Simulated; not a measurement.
# MgBr2: vibrational, elastic and dielectric response, part 3 of 3

This session takes MgBr2 and sets out to find the equilibrium cell, relax to small forces and stress, get the zone-centre modes and compute the elastic constants.

DFT LDA, scalar-relativistic, plane waves, PAW. Earlier steps stand in the parts before.

### Step 6. Strained cells: the elastic tensor

The COD entry's cell or inner coordinates are ideal or old and differ from later refinements, so a difference from it is no clean test against experiment.

Contents of input.yaml:

```yaml
crystal:
  lattice:
    - [3.7634673676, 0.0, 0.0]
    - [-1.8817336838, 3.2592583466, 0.0]
    - [0.0, 0.0, 6.1103001383]
  atoms:
    - { symbol: Mg, position: [0.0, 0.0, 0.0] }
    - { symbol: Br, position: [0.3333333333, 0.6666666667, 0.2442743709] }
    - { symbol: Br, position: [0.6666666667, 0.3333333333, 0.7557256291] }
basis:
  ecutwfc: 420
kpoints:
  mp_grid: { grid: [9, 9, 4] }
hamiltonian:
  xc: lda
scf:
  occupations: { method: fixed }
output:
  forces: true
  stress: true
  eigenvalues: true
elastic:
  mode: relaxed_ion
  stencil: two_point
```

Command:

```sh
$ dft run input.yaml --threads 2 --pin off --max-ram 5120MiB --backend cpu --events-out ev --progress --plain --runs-dir out
```

The program printed:

```text
Warning: RAYON_NUM_THREADS=2 ignored (pool sized by the plan → 2); use --threads N
Engine: dft, aarch64-unknown-linux-gnu
Pseudopotentials: kind: paw
Pseudopotential: Mg, paw, valence charge 10, recommended cutoff 420 eV (normal), Mg.paw
Pseudopotential: Br, paw, valence charge 7, recommended cutoff 420 eV (normal), Br.paw
Functional definition: SPW92
  exchange = slater_x
  correlation = pw_c
Crystal: 3 atoms, lattice volume = 74.950 Å³
Basis set: ecut = 420 eV, 1473 PW (Γ)
Bands: 16, of which v1, the nominal top of the filled ones, is band 12 counted from 1 (11 counted from 0)
Symmetry: 12 space group operations
Space group: P-3m1 (ITA 164), of the structure as read, at distance tolerance 4.2e-5 Å
k-points: 43 of 324
Non-local potential: Mg, projectors of the file, l = 0: 3, l = 1: 2, l = 2: 1
Non-local potential: Br, projectors of the file, l = 0: 2, l = 1: 2, l = 2: 2
PAW form: soft (Blöchl's): semilocal exchange-correlation on the pseudo side does not see the compensation charge
PAW frozen core: Mg, regenerated for the run's functional, and the local potential with it (the file was generated under x = pbe(κ = 0.804, μ = 0.2195149727645171), c = pbe(β = 0.06672455060314922))
PAW frozen core: Br, regenerated for the run's functional, and the local potential with it (the file was generated under x = pbe(κ = 0.804, μ = 0.2195149727645171), c = pbe(β = 0.06672455060314922))
PAW one-centre angular grid: Mg, 110 points (default); XC on 64 Gauss nodes
PAW one-centre angular grid: Br, 110 points (default); XC on 64 Gauss nodes
Initial density: superposition of atomic densities (neutral atoms: chi_scale 0, normalization atom), corrected by the library's trained network
Initial wavefunctions: pseudopotential atomic-orbital guess
Functional: x = slater, c = lda
SCF iter   1: F=—  HF=-7293.855455 eV  |F-HF|=—  |Δ(HF+E_count)|=         —  Δρ=5.09e-3  dr2=8.81e-3  ethr=1.77e-3  ⟨swp⟩=5.7  Hψ=3442  notcnv=0  defer=77
preconditioner: auto → Resta (q_TF=auto, 2.257 Å⁻¹)  ε∞=3.1  [insulator: Δε(μ)=4.144 eV  Ē_g=11.941 eV  n_scr=22 (ndim 8)  ℏωp=17.2 eV  f_vac=0.025  ε∞_Penn≈3.1]
SCF iter   2: F=—  HF=-7293.850908 eV  |F-HF|=—  |Δ(HF+E_count)|=   4.55e-3  Δρ=2.42e-3  dr2=2.65e-3  ethr=3.67e-5  ⟨swp⟩=2.0  Hψ=1637  notcnv=0  defer=83
SCF iter   3: F=—  HF=-7293.850236 eV  |F-HF|=—  |Δ(HF+E_count)|=   6.72e-4  Δρ=5.15e-4  dr2=1.61e-4  ethr=1.10e-5  ⟨swp⟩=2.5  Hψ=1108  notcnv=0  defer=83
SCF iter   4: F=—  HF=-7293.850221 eV  |F-HF|=—  |Δ(HF+E_count)|=   1.51e-5  Δρ=5.93e-5  dr2=2.99e-6  ethr=6.70e-7  ⟨swp⟩=1.3  Hψ=771  notcnv=0  defer=76
SCF iter   5: F=—  HF=-7293.850224 eV  |F-HF|=—  |Δ(HF+E_count)|=   3.27e-6  Δρ=1.70e-5  dr2=3.46e-7  ethr=1.24e-8  ⟨swp⟩=2.1  Hψ=1003  notcnv=0  defer=37
SCF iter   6: F=—  HF=-7293.850224 eV  |F-HF|=—  |Δ(HF+E_count)|=   1.86e-7  Δρ=3.04e-6  dr2=9.61e-9  ethr=1.44e-9  ⟨swp⟩=2.0  Hψ=946  notcnv=0  defer=2
SCF iter   7: F=—  HF=-7293.850224 eV  |F-HF|=—  |Δ(HF+E_count)|=   5.21e-9  Δρ=8.28e-7  dr2=7.86e-10  ethr=4.00e-11  ⟨swp⟩=2.0  Hψ=1017  notcnv=0  defer=2
SCF iter   8: F=—  HF=-7293.850224 eV  |F-HF|=—  |Δ(HF+E_count)|=  1.51e-10  Δρ=1.36e-7  dr2=1.89e-11  ethr=3.27e-12  ⟨swp⟩=2.0  Hψ=951  notcnv=0  defer=2
SCF iter   9: F=—  HF=-7293.850224 eV  |F-HF|=—  |Δ(HF+E_count)|=  6.37e-12  Δρ=2.69e-8  dr2=7.67e-13  ethr=7.88e-14 (applied; sched 1.00e-12)  ⟨swp⟩=2.7  Hψ=1143  notcnv=0  defer=2
SCF iter  10: F=-7293.850224 eV  HF=-7293.850224 eV  |F-HF|=0.00e0  |Δ(HF+E_count)|=  9.09e-13  Δρ=4.18e-9  dr2=1.41e-14  ethr=1.00e-12  ⟨swp⟩=7.2  Hψ=3631  notcnv=0
SCF 1 converged in 10 iterations: F = -7293.850224 eV  dr2 = 1.41e-14
relax step   1: F+E_penalty+E_count = -7293.85022368 eV  Δ(F+E_penalty+E_count) = +0.000e0 eV  max|allowed force component| = 9.608e-5 eV/Å  Δτ_max = 0.0000 Å  (10 SCF iters, accepted)
Initial density: handed on by an earlier stage of this run
Initial wavefunctions: pseudopotential atomic-orbital guess (no wavefunctions were taken with the density)
iter 1 solved again at ethr=4.52e-6 eV; its pass at ethr=3.10e-3 eV (dr2=1.08e-3 eV) is discarded
SCF iter   1: F=—  HF=-7293.850219 eV  |F-HF|=—  |Δ(HF+E_count)|=         —  Δρ=2.81e-5  dr2=2.36e-6  ethr=4.52e-6  ⟨swp⟩=3.0  Hψ=4944  notcnv=0  defer=84
eigensolver tolerance schedule: the retry pair's looser diagonalisation over-reported the residual by 457.64 of it (diagonalisation noise at 2.01 of the residual, at the tolerance the schedule requests for it); recorded, not acted on — ethr = c·dr2/N_el stays at c = 1.0e-1
preconditioner: auto → Resta (q_TF=auto, 2.257 Å⁻¹)  ε∞=3.1  [insulator: Δε(μ)=4.154 eV  Ē_g=11.947 eV  n_scr=22 (ndim 8)  ℏωp=17.2 eV  f_vac=0.022  ε∞_Penn≈3.1]
SCF iter   2: F=—  HF=-7293.850224 eV  |F-HF|=—  |Δ(HF+E_count)|=   4.29e-6  Δρ=8.50e-6  dr2=1.98e-7  ethr=9.85e-9  ⟨swp⟩=3.0  Hψ=1408  notcnv=0  defer=80
SCF iter   3: F=—  HF=-7293.850224 eV  |F-HF|=—  |Δ(HF+E_count)|=   6.24e-8  Δρ=1.76e-6  dr2=4.21e-9  ethr=8.27e-10  ⟨swp⟩=2.0  Hψ=922  notcnv=0  defer=80
SCF iter   4: F=—  HF=-7293.850224 eV  |F-HF|=—  |Δ(HF+E_count)|=   1.29e-9  Δρ=5.45e-7  dr2=3.47e-10  ethr=1.75e-11  ⟨swp⟩=2.1  Hψ=993  notcnv=0  defer=80
SCF iter   5: F=—  HF=-7293.850224 eV  |F-HF|=—  |Δ(HF+E_count)|=  3.18e-11  Δρ=1.20e-7  dr2=1.20e-11  ethr=1.44e-12  ⟨swp⟩=2.4  Hψ=1009  notcnv=0  defer=80
SCF iter   6: F=—  HF=-7293.850224 eV  |F-HF|=—  |Δ(HF+E_count)|=  3.64e-12  Δρ=2.32e-8  dr2=2.89e-13  ethr=4.99e-14 (applied; sched 1.00e-12)  ⟨swp⟩=2.5  Hψ=1158  notcnv=0  defer=80
SCF iter   7: F=-7293.850224 eV  HF=-7293.850224 eV  |F-HF|=1.82e-12  |Δ(HF+E_count)|=  3.64e-12  Δρ=6.71e-9  dr2=2.38e-14  ethr=1.00e-12  ⟨swp⟩=5.0  Hψ=2658  notcnv=0
SCF 2 converged in 7 iterations: F = -7293.850224 eV  dr2 = 2.38e-14
relax step   2: F+E_penalty+E_count = -7293.85022368 eV  Δ(F+E_penalty+E_count) = -3.947e-10 eV  max|allowed force component| = 8.114e-5 eV/Å  Δτ_max = 0.0000 Å  (7 SCF iters, accepted)
Initial wavefunctions: those handed on with the density
iter 1 solved again at ethr=1.00e-12 eV; its pass at ethr=3.10e-3 eV (dr2=2.27e-10 eV) is discarded
SCF iter   1: F=—  HF=-7293.850224 eV  |F-HF|=—  |Δ(HF+E_count)|=         —  Δρ=3.41e-7  dr2=9.52e-11  ethr=1.00e-12  ⟨swp⟩=3.4  Hψ=3876  notcnv=0  defer=73
SCF iter   2: F=—  HF=-7293.850224 eV  |F-HF|=—  |Δ(HF+E_count)|=  2.64e-11  Δρ=1.93e-7  dr2=3.16e-11  ethr=3.97e-13 (applied; sched 1.00e-12)  ⟨swp⟩=1.0  Hψ=688  notcnv=0  defer=73
SCF iter   3: F=—  HF=-7293.850224 eV  |F-HF|=—  |Δ(HF+E_count)|=  9.09e-12  Δρ=2.46e-8  dr2=4.86e-13  ethr=1.32e-13 (applied; sched 1.00e-12)  ⟨swp⟩=2.6  Hψ=1026  notcnv=0  defer=73
SCF iter   4: F=-7293.850224 eV  HF=-7293.850224 eV  |F-HF|=5.46e-12  |Δ(HF+E_count)|=  1.82e-12  Δρ=5.59e-9  dr2=2.75e-14  ethr=1.00e-12  ⟨swp⟩=5.0  Hψ=2478  notcnv=0
SCF 3 converged in 4 iterations: F = -7293.850224 eV  dr2 = 2.75e-14
relax step   3: F+E_penalty+E_count = -7293.85022368 eV  Δ(F+E_penalty+E_count) = -9.832e-10 eV  max|allowed force component| = 2.341e-8 eV/Å  Δτ_max = 0.0000 Å  (4 SCF iters, accepted)
[... from here on, the SCF cycles and remarks between the steps are left out ...]
relax step   1: F+E_penalty+E_count = -7293.85014440 eV  Δ(F+E_penalty+E_count) = +0.000e0 eV  max|allowed force component| = 8.455e-3 eV/Å  Δτ_max = 0.0000 Å  (9 SCF iters, accepted)
relax step   2: F+E_penalty+E_count = -7293.85015533 eV  Δ(F+E_penalty+E_count) = -1.093e-5 eV  max|allowed force component| = 7.224e-4 eV/Å  Δτ_max = 0.0013 Å  (7 SCF iters, accepted)
relax step   3: F+E_penalty+E_count = -7293.85015545 eV  Δ(F+E_penalty+E_count) = -1.208e-7 eV  max|allowed force component| = 4.300e-4 eV/Å  Δτ_max = 0.0001 Å  (5 SCF iters, accepted)
relax step   4: F+E_penalty+E_count = -7293.85015552 eV  Δ(F+E_penalty+E_count) = -6.691e-8 eV  max|allowed force component| = 1.498e-5 eV/Å  Δτ_max = 0.0001 Å  (5 SCF iters, accepted)
relax step   1: F+E_penalty+E_count = -7293.85015703 eV  Δ(F+E_penalty+E_count) = +0.000e0 eV  max|allowed force component| = 8.374e-3 eV/Å  Δτ_max = 0.0000 Å  (9 SCF iters, accepted)
relax step   2: F+E_penalty+E_count = -7293.85016801 eV  Δ(F+E_penalty+E_count) = -1.097e-5 eV  max|allowed force component| = 1.395e-4 eV/Å  Δτ_max = 0.0013 Å  (7 SCF iters, accepted)
relax step   3: F+E_penalty+E_count = -7293.85016801 eV  Δ(F+E_penalty+E_count) = -3.299e-9 eV  max|allowed force component| = 1.145e-7 eV/Å  Δτ_max = 0.0000 Å  (5 SCF iters, accepted)
relax step   1: F+E_penalty+E_count = -7293.85016389 eV  Δ(F+E_penalty+E_count) = +0.000e0 eV  max|allowed force component| = 1.655e-2 eV/Å  Δτ_max = 0.0000 Å  (10 SCF iters, accepted)
relax step   2: F+E_penalty+E_count = -7293.85020441 eV  Δ(F+E_penalty+E_count) = -4.052e-5 eV  max|allowed force component| = 9.341e-5 eV/Å  Δτ_max = 0.0025 Å  (7 SCF iters, accepted)
relax step   3: F+E_penalty+E_count = -7293.85020442 eV  Δ(F+E_penalty+E_count) = -1.290e-9 eV  max|allowed force component| = 1.474e-7 eV/Å  Δτ_max = 0.0000 Å  (4 SCF iters, accepted)
relax step   1: F+E_penalty+E_count = -7293.85015612 eV  Δ(F+E_penalty+E_count) = +0.000e0 eV  max|allowed force component| = 1.651e-2 eV/Å  Δτ_max = 0.0000 Å  (9 SCF iters, accepted)
relax step   2: F+E_penalty+E_count = -7293.85019691 eV  Δ(F+E_penalty+E_count) = -4.079e-5 eV  max|allowed force component| = 1.499e-4 eV/Å  Δτ_max = 0.0024 Å  (8 SCF iters, accepted)
relax step   3: F+E_penalty+E_count = -7293.85019691 eV  Δ(F+E_penalty+E_count) = -3.359e-9 eV  max|allowed force component| = 1.907e-7 eV/Å  Δτ_max = 0.0000 Å  (5 SCF iters, accepted)
relax step   1: F+E_penalty+E_count = -7293.85019705 eV  Δ(F+E_penalty+E_count) = +0.000e0 eV  max|allowed force component| = 7.270e-3 eV/Å  Δτ_max = 0.0000 Å  (9 SCF iters, accepted)
relax step   2: F+E_penalty+E_count = -7293.85020902 eV  Δ(F+E_penalty+E_count) = -1.197e-5 eV  max|allowed force component| = 4.405e-3 eV/Å  Δτ_max = 0.0010 Å  (6 SCF iters, accepted)
relax step   3: F+E_penalty+E_count = -7293.85021597 eV  Δ(F+E_penalty+E_count) = -6.951e-6 eV  max|allowed force component| = 1.223e-4 eV/Å  Δτ_max = 0.0015 Å  (7 SCF iters, accepted)
relax step   4: F+E_penalty+E_count = -7293.85021598 eV  Δ(F+E_penalty+E_count) = -5.507e-9 eV  max|allowed force component| = 3.152e-7 eV/Å  Δτ_max = 0.0000 Å  (4 SCF iters, accepted)
relax step   1: F+E_penalty+E_count = -7293.85019725 eV  Δ(F+E_penalty+E_count) = +0.000e0 eV  max|allowed force component| = 7.250e-3 eV/Å  Δτ_max = 0.0000 Å  (9 SCF iters, accepted)
relax step   2: F+E_penalty+E_count = -7293.85021619 eV  Δ(F+E_penalty+E_count) = -1.894e-5 eV  max|allowed force component| = 9.921e-5 eV/Å  Δτ_max = 0.0026 Å  (7 SCF iters, accepted)
SCF iter   1: F=—  HF=-7293.850216 eV  |F-HF|=—  |Δ(HF+E_count)|=         —  Δρ=5.47e-7  dr2=2.25e-10  ethr=1.02e-11  ⟨swp⟩=6.3  Hψ=8162  notcnv=0
SCF iter   2: F=—  HF=-7293.850216 eV  |F-HF|=—  |Δ(HF+E_count)|=  4.91e-11  Δρ=3.10e-7  dr2=7.41e-11  ethr=9.38e-13 (applied; sched 1.00e-12)  ⟨swp⟩=1.4  Hψ=2389  notcnv=0
SCF iter   3: F=—  HF=-7293.850216 eV  |F-HF|=—  |Δ(HF+E_count)|=  1.73e-11  Δρ=3.39e-8  dr2=8.30e-13  ethr=3.09e-13 (applied; sched 1.00e-12)  ⟨swp⟩=2.4  Hψ=2193  notcnv=0
SCF iter   4: F=-7293.850216 eV  HF=-7293.850216 eV  |F-HF|=1.82e-12  |Δ(HF+E_count)|=  9.09e-13  Δρ=7.88e-9  dr2=5.27e-14  ethr=1.00e-12  ⟨swp⟩=5.3  Hψ=6012  notcnv=0
SCF 29 converged in 4 iterations: F = -7293.850216 eV  dr2 = 5.27e-14
relax step   3: F+E_penalty+E_count = -7293.85021619 eV  Δ(F+E_penalty+E_count) = -1.766e-9 eV  max|allowed force component| = 2.104e-7 eV/Å  Δτ_max = 0.0000 Å  (4 SCF iters, accepted)
iter 1 solved again at ethr=1.00e-12 eV; its pass at ethr=3.10e-3 eV (dr2=4.79e-14 eV) is discarded
SCF iter   1: F=—  HF=-7293.850216 eV  |F-HF|=—  |Δ(HF+E_count)|=         —  Δρ=7.86e-9  dr2=5.24e-14  ethr=1.00e-12  ⟨swp⟩=2.4  Hψ=7613  notcnv=0
SCF iter   2: F=-7293.850216 eV  HF=-7293.850216 eV  |F-HF|=1.82e-12  |Δ(HF+E_count)|=  3.64e-12  Δρ=4.81e-9  dr2=2.19e-14  ethr=1.00e-12  ⟨swp⟩=5.4  Hψ=6130  notcnv=0
SCF 30 converged in 2 iterations: F = -7293.850216 eV  dr2 = 2.19e-14
SCF converged after 10 iterations
Free energy (F): -7293.850224 eV
Harris-Foulkes:  -7293.850224 eV  (|F-HF|=9.09e-13)
Internal energy: -7293.850224 eV  (E = F + TS)
E sigma→0 (E₀):  -7293.850224 eV
Fermi energy:    3.180588 eV
--- Per-component energies (eV) ---
  E_band       = -392.620661
  E_kinetic    = 346.543532
  E_local      = -2327.353727  (includes V_loc(G=0)·N_el)
  E_nonlocal   = 240.126134
  E_hartree    = 825.483407
  E_xc         = -552.962218
  E_vxc        = -249.312199  (∫ρ·V_xc dr)
  E_paw        = -4593.007397  (= ΣΔE_a)
  E_vpaw       = -53.591217  (= ΣTr[D̂ρ^β])
  E_aug_tail   = 0.000000  (compensation charges beyond the density's cutoff)
  E_ewald      = -1233.243457
  E_core_change = 0.563502  (= ΣΔE_core)
  E_smearing   = -0.000000  (= −TS)
  E_closure    = 0.000000  (closes the sum)
  Σ components = -7293.850224   (vs F -7293.850224, Δ=0.00e0)
--- Forces (eV/Å), atoms counted from 1 ---
  atom   1  Mg     0.00000000     0.00000000     0.00000000
  atom   2  Br     0.00000000     0.00000000    -0.00000001
  atom   3  Br     0.00000000     0.00000000     0.00000001
  max |Σ_I F_I| component: 1.85e-17 eV/Å
--- Stress (GPa, compression-positive) ---
        0.006577      -0.000000       0.000000
        0.000000       0.006577       0.000000
        0.000000       0.000000       0.000358
  P = ⅓ Tr σ = 0.0045 GPa (0.045 kbar)
--- Band table (eV; the first three rows and the last of 43) ---
  k-point 0: bands = ["-70.4164", "-37.8440", "-37.8440", "-37.8436", "-11.0313", "-10.2512", "-0.6647", "2.5258", "2.5258", "2.9891", "2.9891", "3.1806", "7.3348", "8.8501", "11.9632", "11.9632"]
  k-point 1: bands = ["-70.4164", "-37.8440", "-37.8440", "-37.8436", "-10.9561", "-10.3502", "-0.3014", "2.4384", "2.5727", "2.5727", "2.9393", "2.9393", "8.0019", "8.9128", "11.8413", "11.8413"]
  k-point 2: bands = ["-70.4164", "-37.8440", "-37.8440", "-37.8436", "-10.8447", "-10.4850", "0.3123", "1.5342", "2.6384", "2.6384", "2.8706", "2.8706", "8.7061", "8.8958", "11.7485", "11.7485"]
  k-point 42: bands = ["-70.4163", "-37.8469", "-37.8469", "-37.8428", "-10.1160", "-10.1160", "-0.0722", "0.0972", "0.0972", "0.7822", "2.5572", "2.5572", "9.8440", "10.3308", "10.3308", "12.2654"]
--- Elastic constants: 3 strain directions × 2 members + reference (group order 12) ---
  dense FFT box of the reference and of every strained cell: 27×27×45
  strains applied: 11, 33, 23; error gains: componentwise 1.00 (the most a stress slope's error grows in a printed constant), spectral 1.41 (1 for all six strains in a standard setting)
  reference relaxed by the batch: 3 steps; max|allowed force component| 9.61e-5 eV/Å at the deck's positions, 2.34e-8 at the last accepted step, 8.08e-9 by the solve of record
  largest displacement 1.4e-5 Å; the constants are those of the deck's cell at these positions:
  atoms:
    - { symbol: Mg, position: [-1.6486513525060545e-37, 2.5647156653996973e-38, 0.0] }
    - { symbol: Br, position: [0.33333333333333337, 0.6666666666666667, 0.24427671152480715] }
    - { symbol: Br, position: [0.6666666666666667, 0.33333333333333337, 0.7557232884751929] }
  C = ∂σ_k/∂η_j (tension-positive GPa; Voigt order 11 22 33 23 13 12):
        64.399     18.340      8.591     -1.542      0.000      0.000
        18.340     64.399      8.591      1.542      0.000      0.000
         8.592      8.592     24.585      0.000      0.000      0.000
        -1.542      1.542      0.000      5.869      0.000      0.000
         0.000      0.000      0.000      0.000      5.869     -1.542
         0.000      0.000      0.000      0.000     -1.542     23.030
  reference stress σ⁰ (GPa):     -0.007     -0.007     -0.000     -0.000     -0.000      0.000
  C* (energy form; C + prestress term) asymmetry max|C*_kj − C*_jk| = 6.764e-3 GPa — a small one proves nothing (zero by symmetry where the batch's group is 432, −43m or m−3m); a large one is finite-difference/SCF noise where every solve meets its electron count
  moduli (Voigt/Reuss/Hill, GPa): K = 24.94/19.34/22.14   G = 14.81/9.72/12.26   E = 31.06   ν = 0.266
  mechanically stable: yes (min eigenvalue of sym C = 5.73 GPa)
  strain η (Voigt 11):  stress-route row diagonal C_11 = 64.40 GPa, energy-path curvature d²(F+E_count+ΔE)/dδ²/Ω₀ = 64.40 GPa
         δ    σ_11 (GPa)             F (eV)   n_scf  n_hpsi   n_pw
    -2.000e-3      -0.1364       -7293.8501555       2   15289   1478   relax 4 steps, max|allowed force component| 1.50e-5 eV/Å
     2.000e-3       0.1212       -7293.8501680       2   15273   1486   relax 3 steps, max|allowed force component| 1.15e-7 eV/Å
  strain η (Voigt 33):  stress-route row diagonal C_33 = 24.58 GPa, energy-path curvature d²(F+E_count+ΔE)/dδ²/Ω₀ = 24.60 GPa
         δ    σ_33 (GPa)             F (eV)   n_scf  n_hpsi   n_pw
    -2.000e-3      -0.0505       -7293.8502044       2    6877   1484   relax 3 steps, max|allowed force component| 1.47e-7 eV/Å
     2.000e-3       0.0479       -7293.8501969       2    6902   1496   relax 3 steps, max|allowed force component| 1.91e-7 eV/Å
  strain η (Voigt 23):  stress-route row diagonal C_44 = 5.87 GPa, energy-path curvature d²(F+E_count+ΔE)/dδ²/Ω₀ = 5.88 GPa
         δ    σ_23 (GPa)             F (eV)   n_scf  n_hpsi   n_pw
    -2.000e-3      -0.0119       -7293.8502160       2   15303   1490   relax 4 steps, max|allowed force component| 3.15e-7 eV/Å
     2.000e-3       0.0116       -7293.8502162       2   15271   1490   relax 3 steps, max|allowed force component| 2.10e-7 eV/Å
```

It took 52 s on 2 threads of an Arm CPU, shared host; peak memory 0.4 GiB.

Derived from the tensor and the density, 4.079 g/cm³, with v_l = √((B+4G/3)/ρ), v_t = √(G/ρ), v_m = [(2/v_t³+1/v_l³)/3]^(−1/3) and Θ = (ħ/k_B)·v_m·(6π²n/V)^(1/3):

| quantity | value |
| --- | --- |
| bulk modulus B | 22.1 GPa |
| shear modulus G | 12.3 GPa |
| B/G | 1.81 |
| universal anisotropy index | 2.91 |
| sound speeds v_l, v_t | 3072, 1734 m/s |
| Debye temperature Θ | 196 K |

Young's modulus by Cartesian direction:

```csv
direction,E (GPa)
"(1, 0, 0)",57
"(0, 1, 0)",57
"(0, 0, 1)",23
"(1, 1, 0)",57
"(1, 0, 1)",18
"(0, 1, 1)",19
"(1, 1, 1)",19
```

### Step 7. What came out

This closing draws on all 3 parts. Changes of volume or cell count from the first structure of part 1.

```
                                                               quantity                                                                       value
                                                           relaxed cell  a = 3.763 Å, b = 3.763 Å, c = 6.110 Å, α = 90.00°, β = 90.00°, γ = 120.00°
                                                   space group (0.01 Å)                                                             P-3m1 (No. 164)
                                                                 volume                                                               24.98 Å³/atom
formation energy (elements from runs with the same settings, not shown)                                                               -1.52 eV/atom
                              optical modes at Γ (without the LO field)                                                              97 to 309 cm⁻¹
                                                   ε∞, principal values                                                            3.44, 3.75, 3.75
                                                  ε0 with the ions free                                                               4.2, 7.3, 7.3
                                                      mean Born charges                                                        Mg +2.07, Br -1.03 e
                                                 LO modes for q along x                                                                    303 cm⁻¹
                                            C11, C12, C44 (relaxed-ion)                                                               64, 18, 6 GPa
                                            C33, C13, C66 (relaxed-ion)                                                               25, 9, 23 GPa
                                           B, G, E (Hill) (relaxed-ion)                                                              22, 12, 31 GPa
                                            Poisson ratio (relaxed-ion)                                                                        0.27
                                                      Debye temperature                                                                       196 K
```

Relaxation lowered the volume by 4.8 %. LDA usually gives cells that are too small. No zone-centre mode is imaginary. That tests stability at Γ alone. The ions give 42 % of the static dielectric constant. It is stable against strain: the least eigenvalue of C is 6 GPa. B/G = 1.81 lies over 1.75, which by Pugh's rule of thumb suggests ductile behaviour (a rule drawn from metals; insulators like this are brittle in practice); Young's modulus ranges from about 17 to 58 GPa with direction. Layers here are held mostly by dispersion, which this level lacks, so their spacing and the stiffness across them are unreliable there.
